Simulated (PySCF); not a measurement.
# CH4S (methanethiol) at 6 levels

Aim: a comparison of 6 runs (B3LYP/STO-3G, M06-2X/STO-3G, PBE/STO-3G, r2SCAN/STO-3G, CCSDT/STO-3G, FCI/STO-3G) of CH4S (methanethiol). Input form: a Python script.

The results are computed with PySCF 2.14.0.

2 further runs of the same task are left out: 2 set aside as unsound or not needed.

**Experimental background.**

The best-established values are the rotational constants of the main isotopologue, CH₃³²SH, from a global fit to the torsional states vₜ = 0, 1 and 2: A = 3.4279249 ± 0.0000017, B = 0.4320294 ± 0.0000032 and C = 0.4132203 ± 0.0000021 cm⁻¹ [1]. The work includes millimetre and submillimetre spectra of the gas, taken at room temperature and 20–40 µbar [1]. The constants belong to the rho-axis system, so calculated principal-axis values of A and B must be transformed before comparison; C is unaffected by that rotation.

The same fit gives the threefold term of the methyl torsional barrier as V₃ = 441.69136 ± 0.00024 cm⁻¹, and an earlier fit printed beside it is lower by about 0.25 cm⁻¹ [1]. A compiled value is 443.029 ± 0.07 cm⁻¹ [2]. These differences exceed the fitting errors, perhaps because V₃ depends on the other terms in the torsional model.

Reference works give a first ionisation potential of 9.440 ± 0.005 eV [3], a proton affinity of 773.4 kJ/mol [6] and a total dipole moment of 1.52 D [7]. The standard enthalpy of formation of the gas is listed as −22.34 [4] and −22.3 kJ/mol [5], which agree within rounding. Relative to a static calculation, zero-point motion lowers the proton affinity by roughly 20 kJ/mol and normally leaves B and C slightly below their equilibrium values.

The compiled bond lengths are old microwave results: C–S 1.8170 ± 0.0002 Å and S–H 1.3298 ± 0.004 Å [9]. The narrow C–S uncertainty does not cover the difference between effective and equilibrium structures. The C–H length of 1.1045 ± 0.002 Å [9] is doubtful, being longer than is usual for a methyl C–H bond. Also doubtful for the free molecule is the methyl proton shift of 2.00 ppm [8], since such shifts are commonly tabulated for solutions.

Sources

[1] "Rotational spectroscopy of methyl mercaptan CH$_3$$^{32}$SH at millimeter and submillimeter wavelengths" (2019, arXiv:1908.07790)
[2] a printed reference work, on internal rotation barriers of small gas-phase molecules
[3] a printed reference work, on ionization potentials of molecular species
[4] a printed reference work, on thermodynamic data of sulfur compounds
[5] a printed reference work, on standard thermodynamic properties of carbon compounds
[6] a printed reference work, on gas-phase proton affinities of small molecules
[7] a printed reference work, on selected electric dipole moments of small molecules
[8] a printed reference work, on organic acidities, proton shifts and infrared bands
[9] a printed reference work, on bond lengths and angles of small carbon compounds

This is context; the session makes no direct comparison.

## 1. Starting point

CH4S has 6 atoms, charge 0, and is taken as a singlet. As SMILES, `CS`. The C1–H3 distance was set to 1.303 Å, away from the relaxed value.

Bond lengths: C1–S2 1.821 Å, C1–H4 1.085 Å, C1–H5 1.086 Å, S2–H6 1.331 Å. Angles: C1–S2–H6 96.2°, S2–C1–H4 106.4°, S2–C1–H5 109.7°, H4–C1–H5 110.0°. A long bond or contact: C1–H3 1.303 Å.

## 2. A single-point energy at B3LYP/STO-3G (run 1)

The input, run.py:

```python
from pyscf import gto, dft

mol = gto.Mole()
mol.atom = '''
C      0.058407    -0.360838    -0.377784
S      0.772377    -0.023188     1.262876
H     -1.177690     0.050770    -0.412920
H      0.094377    -1.437298    -0.511874
H      0.652407     0.128072    -1.144084
H      0.630147     1.299502     1.213056
'''
mol.basis = 'sto-3g'
mol.verbose = 4
mol.max_memory = 1860
mol.charge = 0
mol.build()

mf = dft.RKS(mol, xc='b3lyp')
mf.conv_tol = 1e-10
mf.grids.level = 5
mf.kernel()
if not mf.converged:
    mf = mf.newton().run(mf.mo_coeff, mf.mo_occ)

energy = mf.e_tot
print('E(%s) = %.9f' % ('B3LYP', energy))
```

Launch:

```console
OMP_NUM_THREADS=1 python run.py
```

Log:

```text
PySCF version 2.14.0

[... 70 lines left out ...]
converged SCF energy = -433.784702542276
E(B3LYP) = -433.784702542
```

Run time: 3 s. Hardware: 1 thread of Arm Neoverse V1, shared host; peak memory 0.19 GiB.

## 3. A single-point energy at M06-2X/STO-3G (run 2)

The input, input.xyz:

```xyz
6

C      0.058407    -0.360838    -0.377784
S      0.772377    -0.023188     1.262876
H     -1.177690     0.050770    -0.412920
H      0.094377    -1.437298    -0.511874
H      0.652407     0.128072    -1.144084
H      0.630147     1.299502     1.213056
```

The input, job.py:

```python
from pyscf import gto, dft

mol = gto.M(
    atom='input.xyz',
    max_memory=1860,
    verbose=3,
    basis='sto-3g',
)

mf = dft.RKS(mol, xc='m06-2x')
mf.grids.level = 5
mf.conv_tol = 1e-10
mf.kernel()
if not mf.converged:
    mf = mf.newton().run(mf.mo_coeff, mf.mo_occ)

etot = mf.e_tot
print('E(%s) = %.9f' % ('M06-2X', etot))
```

Launch:

```console
OMP_NUM_THREADS=1 python job.py
```

Log:

```text
converged SCF energy = -433.784213508012
E(M06-2X) = -433.784213508
```

It took 3.6 s on 1 thread of Arm Neoverse V1, shared host; peak memory 0.2 GiB.

Run 3 isn't shown in full; the table further down has it.

## 4. A single-point energy at r2SCAN/STO-3G (run 4)

The input, calc.py:

```python
from pyscf import gto, dft

mol = gto.M(
    atom='''
C        0.058407      -0.360838      -0.377784
S        0.772377      -0.023188       1.262876
H       -1.177690       0.050770      -0.412920
H        0.094377      -1.437298      -0.511874
H        0.652407       0.128072      -1.144084
H        0.630147       1.299502       1.213056
''',
    spin=0,
    max_memory=1860,
    verbose=4,
    basis='sto-3g',
)

mf = dft.RKS(mol, xc='r2scan')
mf.grids.level = 5
mf.conv_tol = 1e-10
mf.kernel()
if not mf.converged:
    mf = mf.newton().run(mf.mo_coeff, mf.mo_occ)

e_tot = mf.e_tot
print('E = %.10f Eh' % e_tot)
```

Launch:

```console
OMP_NUM_THREADS=1 python calc.py
```

Log:

```text
PySCF version 2.14.0

[... 73 lines left out ...]
converged SCF energy = -433.740406196475
E = -433.7404061965 Eh
```

It took 3.9 s on 1 thread of Arm Neoverse V1, shared host; peak memory 0.2 GiB.

Run 5 isn't shown in full; the table further down has it.

## 5. The energy at FCI/STO-3G (run 6)

The input, job.py:

```python
from pyscf import gto, mcscf
from pyscf import fci

molecule = gto.M(
    atom=[
    ('C', (0.058407, -0.360838, -0.377784)),
    ('S', (0.772377, -0.023188, 1.262876)),
    ('H', (-1.177690, 0.050770, -0.412920)),
    ('H', (0.094377, -1.437298, -0.511874)),
    ('H', (0.652407, 0.128072, -1.144084)),
    ('H', (0.630147, 1.299502, 1.213056)),
],
    max_memory=1860,
    verbose=3,
    basis='sto-3g',
)

calc0 = molecule.RHF()
calc0.conv_tol = 1e-10
calc0.kernel()
if not calc0.converged:
    calc0 = calc0.newton().run(calc0.mo_coeff, calc0.mo_occ)

cas = mcscf.CASCI(calc0, calc0.mo_coeff.shape[-1] - 6, (molecule.nelec[0] - 6, molecule.nelec[1] - 6))  # full CI above the frozen core
cas.fcisolver = fci.direct_spin0.FCI(molecule)  # even spin states alone
cas.kernel()
print('<S^2> = %.4f' % cas.fcisolver.spin_square(cas.ci, cas.ncas, cas.nelecas)[0])
energy = cas.e_tot
print(f'total energy: {energy:.8f} hartree')
```

Launch:

```console
OMP_NUM_THREADS=1 python job.py
```

Log:

```text
converged SCF energy = -432.86571988445
CASCI E = -432.985384242533  E(CI) = -38.6444893772913  S^2 = 0.0000000
<S^2> = 0.0000
total energy: -432.98538424 hartree
```

It took 7.2 s on 1 thread of Arm Neoverse V1, shared host; peak memory 0.25 GiB.

## 6. All runs side by side

```tsv
run	level	integration grid	frozen core orbitals	energy (Eh)	dipole moment (D) of the reference	HOMO energy (eV)	LUMO energy (eV)	wall time
1	B3LYP/STO-3G	5	–	-433.784703	0.87	-3.16	6.50	3 s
2	M06-2X/STO-3G	5	–	-433.784214	0.93	-4.78	8.01	3.6 s
3	PBE/STO-3G	5	–	-433.534174	0.90	-1.85	5.46	2.7 s
4	r2SCAN/STO-3G	5	–	-433.740406	0.92	-2.17	5.80	3.9 s
5	CCSDT/STO-3G	–	6	-432.985257	0.94	-7.00	12.29	1 s
6	FCI/STO-3G	–	6	-432.985384	0.94	-7.00	12.29	7.2 s
```

## 7. What came out

```
                                          quantity          value
                               run 6: total energy  -432.98538 Eh
       run 6: dipole moment (Hartree–Fock density)         0.94 D
        run 6: HOMO energy (Hartree–Fock orbitals)       -7.00 eV
        run 6: LUMO energy (Hartree–Fock orbitals)       12.29 eV
      run 6: HOMO–LUMO gap (Hartree–Fock orbitals)       19.29 eV
run 6: correlation energy (6 core orbitals frozen)     -119.7 mEh
```

Against full CI in this basis: CCSDT +0.1 mEh. Over runs 1, 2, 3, 4 the dipole moment (its size) runs from 0.87 D (B3LYP/STO-3G) to 0.93 D (M06-2X/STO-3G). Over runs 1, 2, 3, 4 the HOMO–LUMO gap runs from 7.31 eV (PBE/STO-3G) to 12.79 eV (M06-2X/STO-3G). Totals of different functionals can't be ranked against each other. In runs 1, 2, 3, 4, 5, 6 the basis is minimal, so the values are rough. All runs together took 21 s, the longest 7.2 s.
